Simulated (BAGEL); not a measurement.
# BH (SMILES [BH]): a chain of runs

Aim: a single-point energy (HF/def2-TZVP), then a single-point energy (NEVPT2(2,2)/def2-TZVP), then the energy (CASPT2(2,2)/def2-TZVP) of BH. 

The calculation is run with BAGEL 1.2.2.

1 further run of the same task is left out (set aside as unsound or not needed).

**What is known from experiment.**

The sharpest test is rotational. For ¹¹BH in its ground state, X¹Σ⁺ (v=0), the J=1–0 transition lies at 708309.211 MHz with hyperfine structure removed, uncertain by 9 kHz [5]. It was measured by millimetre-wave spectroscopy with fluorescence detection, in a supersonic beam made by photodissociating diborane in argon [5]. The frequency is close to 2B₀, not B₀ itself.

The same work gives ground-state ¹¹B constants: a quadrupole coupling eq₀Q of −6.43 ± 0.05 MHz and a nuclear spin-rotation constant of 0.410 ± 0.005 MHz [5]. Both test a calculation to about 1%.

Constants for the excited A¹Π (v=0) state come from fitting six components to the optical R(0) line [5] and are much coarser. The ¹¹B quadrupole couplings are eq₀Q = 30 ± 6 MHz and eq₂Q = −27 ± 6 MHz [5], good only for a rough comparison, and the sign and size of eq₂Q depend on the convention used to define it. The nuclear spin–electron orbital constants are 108 ± 11 MHz for ¹¹B and 36 ± 5 MHz for ¹H [5].

Reference works give a bond length of 1.232 Å [4] or 1.233 Å [6], and a harmonic frequency ωₑ of 2366.9 cm⁻¹ [4]. The latter compares directly with a computed harmonic frequency, not with an observed fundamental.

The compiled thermochemistry is looser. The standard enthalpy of formation of the gas is given as 443 ± 8 kJ/mol [1]; an older figure is 449.61 kJ/mol at 298 K [2, 3], with 446.4 kJ/mol at 0 K [3]. The older 298 K figure falls within the uncertainty of the first, so these values cannot separate methods that differ by a few kJ/mol.

The compiled bond enthalpy at 298 K is 79 ± 1 kcal/mol [7], and the atomization energy is 79.1 kcal/mol [8]. Both are old and appear low, since later work gives about 82 kcal/mol.

Zero-point motion, absent from a static calculation, lowers the dissociation energy by roughly 3 kcal/mol and the rotational frequency by roughly 2%.

Sources

[1] a printed reference work, on thermochemical and electrochemical data tables
[2] a printed reference work, on thermochemical data of aluminium and boron compounds
[3] a printed reference work, on gas-phase heats of formation of small molecules
[4] a printed reference work, on ab initio calculations of small molecule properties
[5] "Vibrational branching ratios and hyperfine structure of $^{11}$BH and its suitability for laser cooling" (2014, arXiv:1404.6174)
[6] a printed reference work, on bond force constants and lengths of diatomic molecules
[7] a printed reference work, on ionic radii and diatomic bond strengths tables
[8] a printed reference work, on bond energies and atomization of binary compounds

The runs below aren't set against these values.

## Step 1: The system as given

BH: 2 atoms, total charge 0, spin state singlet. SMILES: `[BH]`. The B1–H2 distance was set to 1.972 Å, away from the relaxed value.

## Step 2: The energy at HF/def2-TZVP (density fitting with svp-jkfit) (run 1)

Contents of input.json:

```json
{ "bagel" : [

{
  "title" : "molecule",
  "basis" : "def2-tzvp.json",
  "df_basis" : "svp-jkfit",
  "angstrom" : false,
  "geometry" : [
    { "atom" : "B", "xyz" : [     0.00000000,     0.00000000,    -1.39726350 ] },
    { "atom" : "H", "xyz" : [     0.00000000,     0.00000000,     2.32889848 ] }
  ]
},

{ "title" : "hf" },

{ "title" : "print", "file" : "orbitals.molden", "orbitals" : true }

]}
```

The basis set def2-TZVP is read from a file made from the Basis Set Exchange's data (not shown).

Run with:

```console
$ BAGEL_NUM_THREADS=1 BAGEL input.json > input.out
```

What it wrote:

```text
* using 1 threads per process

  ===============================================================
  ===============================================================

  *** Geometry ***

  { "atom" : "B", "xyz" : [      0.000000,      0.000000,     -1.397263 ] },
  { "atom" : "H", "xyz" : [      0.000000,      0.000000,      2.328898 ] },

  Number of auxiliary basis functions:       93

  Since a DF basis is specified, we compute 2- and 3-index integrals:
    o Being stored without compression. Storage requirement is 0.001 GB

  Number of basis functions:       37
  Number of electrons      :        6

    * METHOD: MOLECULE                             0.02

  *** RHF ***

  === Nuclear Repulsion ===
     1.3418632971

      * DIIS with orbital gradients will be used.

  === RHF iteration (def2-tzvp.json) ===
      0        -25.00203862          0.01511428           0.00
      1        -25.04826877          0.00392761           0.00
      2        -25.05095760          0.00150079           0.00
      3        -25.05167078          0.00013272           0.00
      4        -25.05167985          0.00002094           0.00
      5        -25.05168015          0.00000533           0.00
      6        -25.05168017          0.00000090           0.00
      7        -25.05168017          0.00000013           0.00
      8        -25.05168017          0.00000002           0.00
      9        -25.05168017          0.00000000           0.00
    * SCF iteration converged.

    * Permanent dipole moment:
           (    0.000000,    -0.000000,     0.434026) a.u.

    * METHOD: HF                                   0.03

    * METHOD: PRINT                                0.00

  ===============================================================
```

Run time: 0.22 s. Hardware: 1 thread of Arm Neoverse V1, shared host.

## Step 3: The energy at NEVPT2(2,2)/def2-TZVP (density fitting with svp-jkfit) (run 2)

Contents of calc.json:

```json
{ "bagel": [

{
  "title": "molecule",
  "basis": "def2-tzvp.json",
  "df_basis": "svp-jkfit",
  "geometry": [
    { "atom": "B", "xyz": [  0.00000000,  0.00000000, -1.39726350 ] },
    { "atom": "H", "xyz": [  0.00000000,  0.00000000,  2.32889848 ] }
  ]
},
{
  "title": "hf"
},
{
  "title": "nevpt2",
  "nstate": 1,
  "nact": 2,
  "nclosed": 2,
  "active": [3, 6],
  "maxiter": 200,
  "natocc": true,
  "ncore": 1
},
{
  "title": "print",
  "file": "orbitals.molden",
  "orbitals": true
}

]}
```

The basis set def2-TZVP is read from a file made from the Basis Set Exchange's data (not shown).

Run with:

```console
$ BAGEL_NUM_THREADS=1 BAGEL calc.json > calc.out
```

What it wrote:

```text
* using 1 threads per process

  ===============================================================
  ===============================================================

  *** Geometry ***

  { "atom" : "B", "xyz" : [      0.000000,      0.000000,     -1.397263 ] },
  { "atom" : "H", "xyz" : [      0.000000,      0.000000,      2.328898 ] },

  Number of auxiliary basis functions:       93

  Since a DF basis is specified, we compute 2- and 3-index integrals:
    o Being stored without compression. Storage requirement is 0.001 GB

[... 18 lines left out ...]
    * SCF iteration converged.
[... 1 line left out ...]
    * Permanent dipole moment:
[... 28 lines left out ...]
    * Second-order optimization converged. *
[... 9 lines left out ...]
     * ci vector, state   0, <S^2> = 0.0000
       2.     0.9675625167
       .2    -0.2526317008

  === DF-NEVPT2 calculation ===

    * 3-index integral transformation done
    * assembly done

      NEVPT2 correlation energy:   -0.0516413425      0.01

          (+0)     -0.0238667876
          (+0)'    -0.0070739211
          (+1)     -0.0006126118
          (+1)'     0.0000000000
          (+2)     -0.0006190015
          (-1)     -0.0144295227
          (-1)'     0.0000000000
          (-2)     -0.0050394979

      NEVPT2 total energy:        -25.1390045899

    * METHOD: NEVPT2                               0.10

    * METHOD: PRINT                                0.00

  ===============================================================
```

Wall time 0.32 s (1 thread of Arm Neoverse V1, shared host).

## Step 4: A single-point energy at CASPT2(2,2)/def2-TZVP (density fitting with svp-jkfit) (run 3)

Contents of job.json:

```json
{ "bagel": [

{
  "title": "molecule",
  "basis": "def2-tzvp.json",
  "df_basis": "svp-jkfit",
  "angstrom": false,
  "geometry": [
    { "atom": "B", "xyz": [  0.00000000,  0.00000000, -1.39726350 ] },
    { "atom": "H", "xyz": [  0.00000000,  0.00000000,  2.32889848 ] }
  ]
},
{ "title": "hf" },
{ "title": "casscf", "nstate": 1, "nact": 2, "nclosed": 2, "active": [3, 6], "maxiter": 200, "natocc": true },
{ "title": "print", "file": "orbitals.molden", "orbitals": true },
{ "title": "smith", "method": "caspt2", "ms": true, "xms": true, "sssr": true, "shift": 0.2, "shift_imag": true, "ncore": 1 }

]}
```

The basis set def2-TZVP is read from a file made from the Basis Set Exchange's data (not shown).

Run with:

```console
$ BAGEL_NUM_THREADS=1 BAGEL job.json > job.out
```

What it wrote:

```text
* using 1 threads per process

  ===============================================================
  ===============================================================

  *** Geometry ***

  { "atom" : "B", "xyz" : [      0.000000,      0.000000,     -1.397263 ] },
  { "atom" : "H", "xyz" : [      0.000000,      0.000000,      2.328898 ] },

  Number of auxiliary basis functions:       93

  Since a DF basis is specified, we compute 2- and 3-index integrals:
    o Being stored without compression. Storage requirement is 0.001 GB

[... 20 lines left out ...]
    * Permanent dipole moment:
[... 37 lines left out ...]
     * ci vector, state   0, <S^2> = 0.0000
[... 21 lines left out ...]
       #      aibj      arbs      arbi      airj      risj      airs      arst      rist         Etot      error   time
[... 9 lines left out ...]
      ------------------------------------------------------------------------------------------------------------------

    * CASPT2 energy : state  0      -25.1412259617
        w/o shift correction        -25.1403918324
        reference weight              0.9700439370

    * METHOD: SMITH                                0.06

  ===============================================================
```

It took 0.36 s on 1 thread of Arm Neoverse V1, shared host.

## Step 5: Summary of results

| quantity | value |
| --- | --- |
| run 1, HF/def2-TZVP: total energy | -25.05168 Eh |
| run 1, HF/def2-TZVP: dipole moment | 1.10 D |
| run 1, HF/def2-TZVP: HOMO energy | -9.20 eV |
| run 1, HF/def2-TZVP: LUMO energy | 0.64 eV |
| run 1, HF/def2-TZVP: HOMO–LUMO gap | 9.84 eV |
| run 2, NEVPT2(2,2)/def2-TZVP: total energy | -25.13900 Eh |
| run 3, CASPT2(2,2)/def2-TZVP: total energy | -25.14123 Eh |

One bond (run 1, HF/def2-TZVP) is far stretched, which a spin-restricted single reference describes badly; a broken-symmetry solution may lie lower.
